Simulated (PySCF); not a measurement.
**One shape, several levels: doublet [NF3]+**

Aim: a comparison of 6 runs (U-r2SCAN/cc-pVTZ, U-revPBE/cc-pVTZ, UBLYP/cc-pVTZ, UPBE/cc-pVTZ, USVWN5/cc-pVTZ, UTPSS/cc-pVTZ) of doublet [NF3]+. Input form: a Python script.

The calculation is run with PySCF 2.14.0.

**Experimental background.**

NF₃ is a trigonal pyramid with three equivalent N–F single bonds and a lone pair on nitrogen. Reference works give the bond length as 1.371 Å [4], 1.37 Å [5] and 1.36 ± 0.02 Å [6], and the F–N–F angle as 102.1° [5], 102.3° [7] and 102.5 ± 1.5° [6]. These compiled geometries are a guide rather than a fine test.

The compiled rotational constants are more precise: B₀ = 0.356282 cm⁻¹ for the ¹⁴N species [9], and 10680.96 MHz perpendicular to the symmetry axis, from rotational spectroscopy [10]. After conversion of units they agree to about one part in 10⁵. A bond length of 1.371 Å with an angle of 102.1° reproduces them to about 0.1%, whereas 1.36 Å with 102.5° gives a constant more than 1% too large, though still within the uncertainty of that bond length.

Two compiled fundamentals belong to the N–F stretches: ν₁, the symmetric one, at 1032 cm⁻¹ and ν₃, the degenerate one, at 905 cm⁻¹ [13].

The mean N–F bond energy is compiled as 66.7 kcal/mol [8]. Removing the first fluorine, NF₃ → NF₂ + F, takes 58.4 ± 4.4 kcal/mol [3], a different quantity. This was derived through a thermochemical cycle from the N₂F₄ dissociation enthalpy, measured by mass spectrometry, and literature formation enthalpies, among them −29.7 ± 1.8 kcal/mol for NF₃, quoted from earlier work [3].

For the formation enthalpy of the gas, reference works give a standard value of −132.1 kJ/mol [1], about −32 kcal/mol, and −30.06 ± 0.3 kcal/mol for the ideal gas at 0 K [2]. The gap between these two has the sign and rough size expected for warming from 0 K to room temperature. Putting the standard value into the cycle would raise the first dissociation energy by about 2 kcal/mol, well inside its uncertainty.

A static calculation should give harmonic stretching wavenumbers roughly 20 cm⁻¹ above the fundamentals, an equilibrium rotational constant slightly above B₀, and an atomisation energy larger by the zero-point energy, roughly 6 kcal/mol.

The compiled dipole moments are small and close together: 0.23 D [5], 0.235 D [11] and 0.24 D [12]. Reference works also give a ¹⁴N quadrupole coupling with a magnitude of 7.07 MHz in the gas [14] (the constant along the symmetry axis is negative) and an average ground-state dipole polarizability of 3.62 × 10⁻²⁴ cm³ [15]. The latter is a static value that likely includes a vibrational part, so a purely electronic polarizability should come out clearly lower. The compiled first ionisation energy, 13.2 eV [16], is an old value; the modern one is near 13 eV.

Sources

[1] a printed reference work, on standard thermodynamic data of inorganic substances
[2] a printed reference work, on enthalpies of formation of small gas molecules
[3] "Mass Spectrometric Study of NF2, NF3, N2F2, and N2F4" (1961, doi:10.6028/jres.065A.041)
[4] a printed reference work, on bond lengths, covalent radii and electronegativity differences
[5] a printed reference work, on dipole moments and bond data of small molecules
[6] a printed reference work, on bond lengths and angles of inorganic molecules
[7] a printed reference work, on bond angles and electron pair repulsion in molecules
[8] a printed reference work, on polar covalence and bond energies of gaseous halides
[9] a printed reference work, on rotational constants and geometries of four-atomic molecules
[10] a printed reference work, on rotational energy levels of symmetric rotor molecules
[11] a printed reference work, on permittivity and dipole moments of gases
[12] a printed reference work, on molecular shape and dipole moments of molecules
[13] a printed reference work, on rotational constants, vibrational frequencies and rotation barriers of molecules
[14] a printed reference work, on nuclear quadrupole resonance of inorganic compounds
[15] a printed reference work, on average electric dipole polarizabilities of molecules
[16] a printed reference work, on ionisation energies of atoms and small molecules

This is context; the session makes no direct comparison.

### 1 The structure to begin with

[NF3]+: 4 atoms, total charge +1, spin state doublet. SMILES of the parent species: `FN(F)F`. The coordinates come from a GFN2-xTB relaxation. That shape belongs to the parent species and isn't relaxed for this state.

Bond lengths: F1–N2 1.359 Å, N2–F3 1.359 Å, N2–F4 1.359 Å. Angles: F1–N2–F3 103.3°, F1–N2–F4 103.2°, F3–N2–F4 103.2°.

### 2 The energy at U-r2SCAN/cc-pVTZ (run 1)

Contents of job.py:

```python
from pyscf import gto, dft

molecule = gto.Mole()
molecule.atom = [
    ('F', (0.623050, -0.000560, 1.070480)),
    ('N', (0.341300, -0.071640, -0.257040)),
    ('F', (-0.635810, -1.014280, -0.318110)),
    ('F', (-0.328540, 1.086490, -0.495330)),
]
molecule.spin = 1
molecule.charge = 1
molecule.basis = 'cc-pvtz'
molecule.verbose = 4
molecule.max_memory = 1860
molecule.build()

calc0 = dft.UKS(molecule, xc='r2scan')
calc0.grids.level = 5
calc0.conv_tol = 1e-10
calc0.kernel()
if not calc0.converged:
    calc0 = calc0.newton().run(calc0.mo_coeff, calc0.mo_occ)

etot = calc0.e_tot
print('E = %.10f Eh' % etot)
```

Command:

```sh
$ OMP_NUM_THREADS=1 python job.py
```

The log of the run:

```text
PySCF version 2.14.0

[... 113 lines left out ...]
converged SCF energy = -353.609351383939  <S^2> = 0.75672476  2S+1 = 2.0067135
E = -353.6093513839 Eh
```

Wall time 100 s (1 thread of Arm Neoverse V1, shared host); peak memory 0.72 GiB.

### 3 A single-point energy at U-revPBE/cc-pVTZ (run 2)

Contents of input.xyz:

```xyz
4

F      0.623050    -0.000560     1.070480
N      0.341300    -0.071640    -0.257040
F     -0.635810    -1.014280    -0.318110
F     -0.328540     1.086490    -0.495330
```

Contents of input.py:

```python
from pyscf import gto, dft

mol = gto.M(
    atom='input.xyz',
    verbose=4,
    basis='cc-pvtz',
    charge=1,
    max_memory=1860,
    spin=1,
)

ks = dft.UKS(mol, xc='revpbe')
ks.conv_tol = 1e-10
ks.grids.level = 5
ks.kernel()
if not ks.converged:
    ks = ks.newton().run(ks.mo_coeff, ks.mo_occ)

e_tot = ks.e_tot
print('Final energy', e_tot)
```

Command:

```sh
$ OMP_NUM_THREADS=1 python input.py
```

The log of the run:

```text
PySCF version 2.14.0

[... 55 lines left out ...]
WARN: HOMO -0.27641320500946 >= LUMO -0.276413205009458
[... 50 lines left out ...]
converged SCF energy = -353.66240435763  <S^2> = 0.75270386  2S+1 = 2.002702
Final energy -353.6624043576304
```

Wall time 34 s (1 thread of Arm Neoverse V1, shared host); peak memory 0.66 GiB.

Runs 3 to 5 aren't shown in full; the table further down has their settings and results.

### 4 The energy at UTPSS/cc-pVTZ (run 6)

Contents of input.py:

```python
from pyscf import gto, dft

molecule = gto.M(
    atom='''
F      1.177394    -0.001058     2.022914
N      0.644964    -0.135380    -0.485735
F     -1.201507    -1.916711    -0.601141
F     -0.620851     2.053169    -0.936038
''',
    charge=1,
    verbose=3,
    spin=1,
    max_memory=1860,
    unit='bohr',
    basis='cc-pvtz',
)

ks = dft.UKS(molecule, xc='tpss')
ks.conv_tol = 1e-10
ks.grids.level = 5
ks.kernel()
if not ks.converged:
    ks = ks.newton().run(ks.mo_coeff, ks.mo_occ)

etot = ks.e_tot
print(f'total energy: {etot:.8f} hartree')
```

Command:

```sh
$ OMP_NUM_THREADS=1 python input.py
```

The log of the run:

```text
converged SCF energy = -353.794950703831  <S^2> = 0.75417714  2S+1 = 2.0041728
total energy: -353.79495070 hartree
```

Wall time 93 s (1 thread of Arm Neoverse V1, shared host); peak memory 0.72 GiB.

### 5 The series

| run | level | energy (Eh) | HOMO energy (eV) | LUMO energy (eV) | ⟨S²⟩ | wall time |
| --- | --- | --- | --- | --- | --- | --- |
| 1 | U-r2SCAN/cc-pVTZ | -353.609351 | -19.45 | -17.18 | 0.757 | 100 s |
| 2 | U-revPBE/cc-pVTZ | -353.662404 | -18.64 | -17.14 | 0.753 | 34 s |
| 3 | UBLYP/cc-pVTZ | -353.746648 | -18.68 | -17.22 | 0.753 | 34 s |
| 4 | UPBE/cc-pVTZ | -353.440444 | -18.72 | -17.25 | 0.752 | 34 s |
| 5 | USVWN5/cc-pVTZ | -351.456941 | -18.86 | -17.66 | 0.751 | 24 s |
| 6 | UTPSS/cc-pVTZ | -353.794951 | -18.97 | -17.17 | 0.754 | 93 s |

### 6 Outcome

```
                                 quantity          value
                      run 6: total energy  -353.79495 Eh
run 6: HOMO energy (highest over α and β)      -18.97 eV
 run 6: LUMO energy (lowest over α and β)      -17.17 eV
                              run 6: ⟨S²⟩          0.754
```

**Reading.** Totals of different functionals can't be ranked against each other. All runs together took 5.3 min, the longest 100 s.
